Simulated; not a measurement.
# SnPt: relaxation and properties

The task, for SnPt: find the equilibrium cell, see whether it has a gap, which orbitals make up the states near it and how charge is shared and compare with the cell as listed.

Computed with an electronic-structure code (DFT r2SCAN, scalar-relativistic, plane waves, PAW, unless a step's input says otherwise).

**What was measured.**

From a printed reference work, data compilation, for a bulk crystal of SnPt: lattice constant c 5.439 Å.

How close the calculation comes is told below.

### 1 The system as given

It takes space group P6_3/mmc (No. 194, hexagonal). The conventional cell has a = 4.101 Å, b = 4.101 Å, c = 5.441 Å, α = 90.00°, β = 90.00°, γ = 120.00°. Around Sn (site symmetry -6m2) lie 6 Pt at 2.73 Å. Around Pt (site symmetry -3m) lie 2 Pt at 2.72 Å and 6 Sn at 2.73 Å.

Coordinates:

```
Sn Pt
1.0
     4.10140    0.00000    0.00000
    -2.05070    3.55192    0.00000
     0.00000    0.00000    5.44050
Sn Pt
2 2
Direct
  0.33333 0.66667 0.25000
  0.66667 0.33333 0.75000
  0.00000 0.00000 0.00000
  0.00000 0.00000 0.50000
```

Source of the structure: the Crystallography Open Database.

### 2 Quick check of gap, pressure and forces

Contents of input.yaml:

```yaml
crystal:
  lattice:
    - [4.1014014761, 0.0, 0.0]
    - [-2.0507007381, 3.5519178694, 0.0]
    - [0.0, 0.0, 5.4405]
  atoms:
    - { symbol: Sn, position: [0.3333333333, 0.6666666667, 0.25] }
    - { symbol: Sn, position: [0.6666666667, 0.3333333333, 0.75] }
    - { symbol: Pt, position: [0.0, 0.0, 0.0] }
    - { symbol: Pt, position: [0.0, 0.0, 0.5] }
basis:
  ecutwfc: 500
kpoints:
  mp_grid: { grid: [6, 6, 4] }
hamiltonian:
  xc: r2scan
scf:
  occupations: { method: gaussian, width: 0.1 }
output:
  forces: true
  stress: true
  eigenvalues: true
```

Started as:

```console
> dft run input.yaml --threads 1 --pin off --max-ram 2560MiB --backend cpu --events-out ev --progress --plain --runs-dir out
```

Output, cut to the lines that bear on the results:

```text
[...]
SCF converged after 7 iterations
Free energy (F): -37153.236721 eV
[...]
E sigma→0 (E₀):  -37153.230815 eV
Entropy (-TS):   -0.011813 eV (-2.953 meV/atom)
Fermi energy:    16.355947 eV
[...]
--- Forces (eV/Å), atoms counted from 1 ---
  atom   1  Sn     0.00000000     0.00000000    -0.00000000
  atom   2  Sn    -0.00000000     0.00000000     0.00000000
  atom   3  Pt     0.00000000    -0.00000000     0.00000000
  atom   4  Pt     0.00000000     0.00000000     0.00000000
[...]
--- Stress (GPa, compression-positive) ---
        3.548889      -0.000000      -0.000000
        0.000000       3.548889       0.000000
       -0.000000       0.000000       3.763539
  P = ⅓ Tr σ = 3.6204 GPa (36.204 kbar)
--- Band table (eV; the first three rows and the last of 21) ---
[...]
```


The probe gives pressure 3.6 GPa, largest force 0.00 eV/Å, gap on this mesh none (metal). The gap decides the next run's mesh: 12×12×8 points.

(Part 1 of 3 ends here.)

Wall times with 4 atoms in the input: r2SCAN single point (3 runs), 11 s to 2.7 min each; r2SCAN cell relaxation, 3.6 min. They ran on one thread of Arm Neoverse V1. This isn't a like-for-like benchmark. The hosts were shared, so the times are rough. The program was a development build.
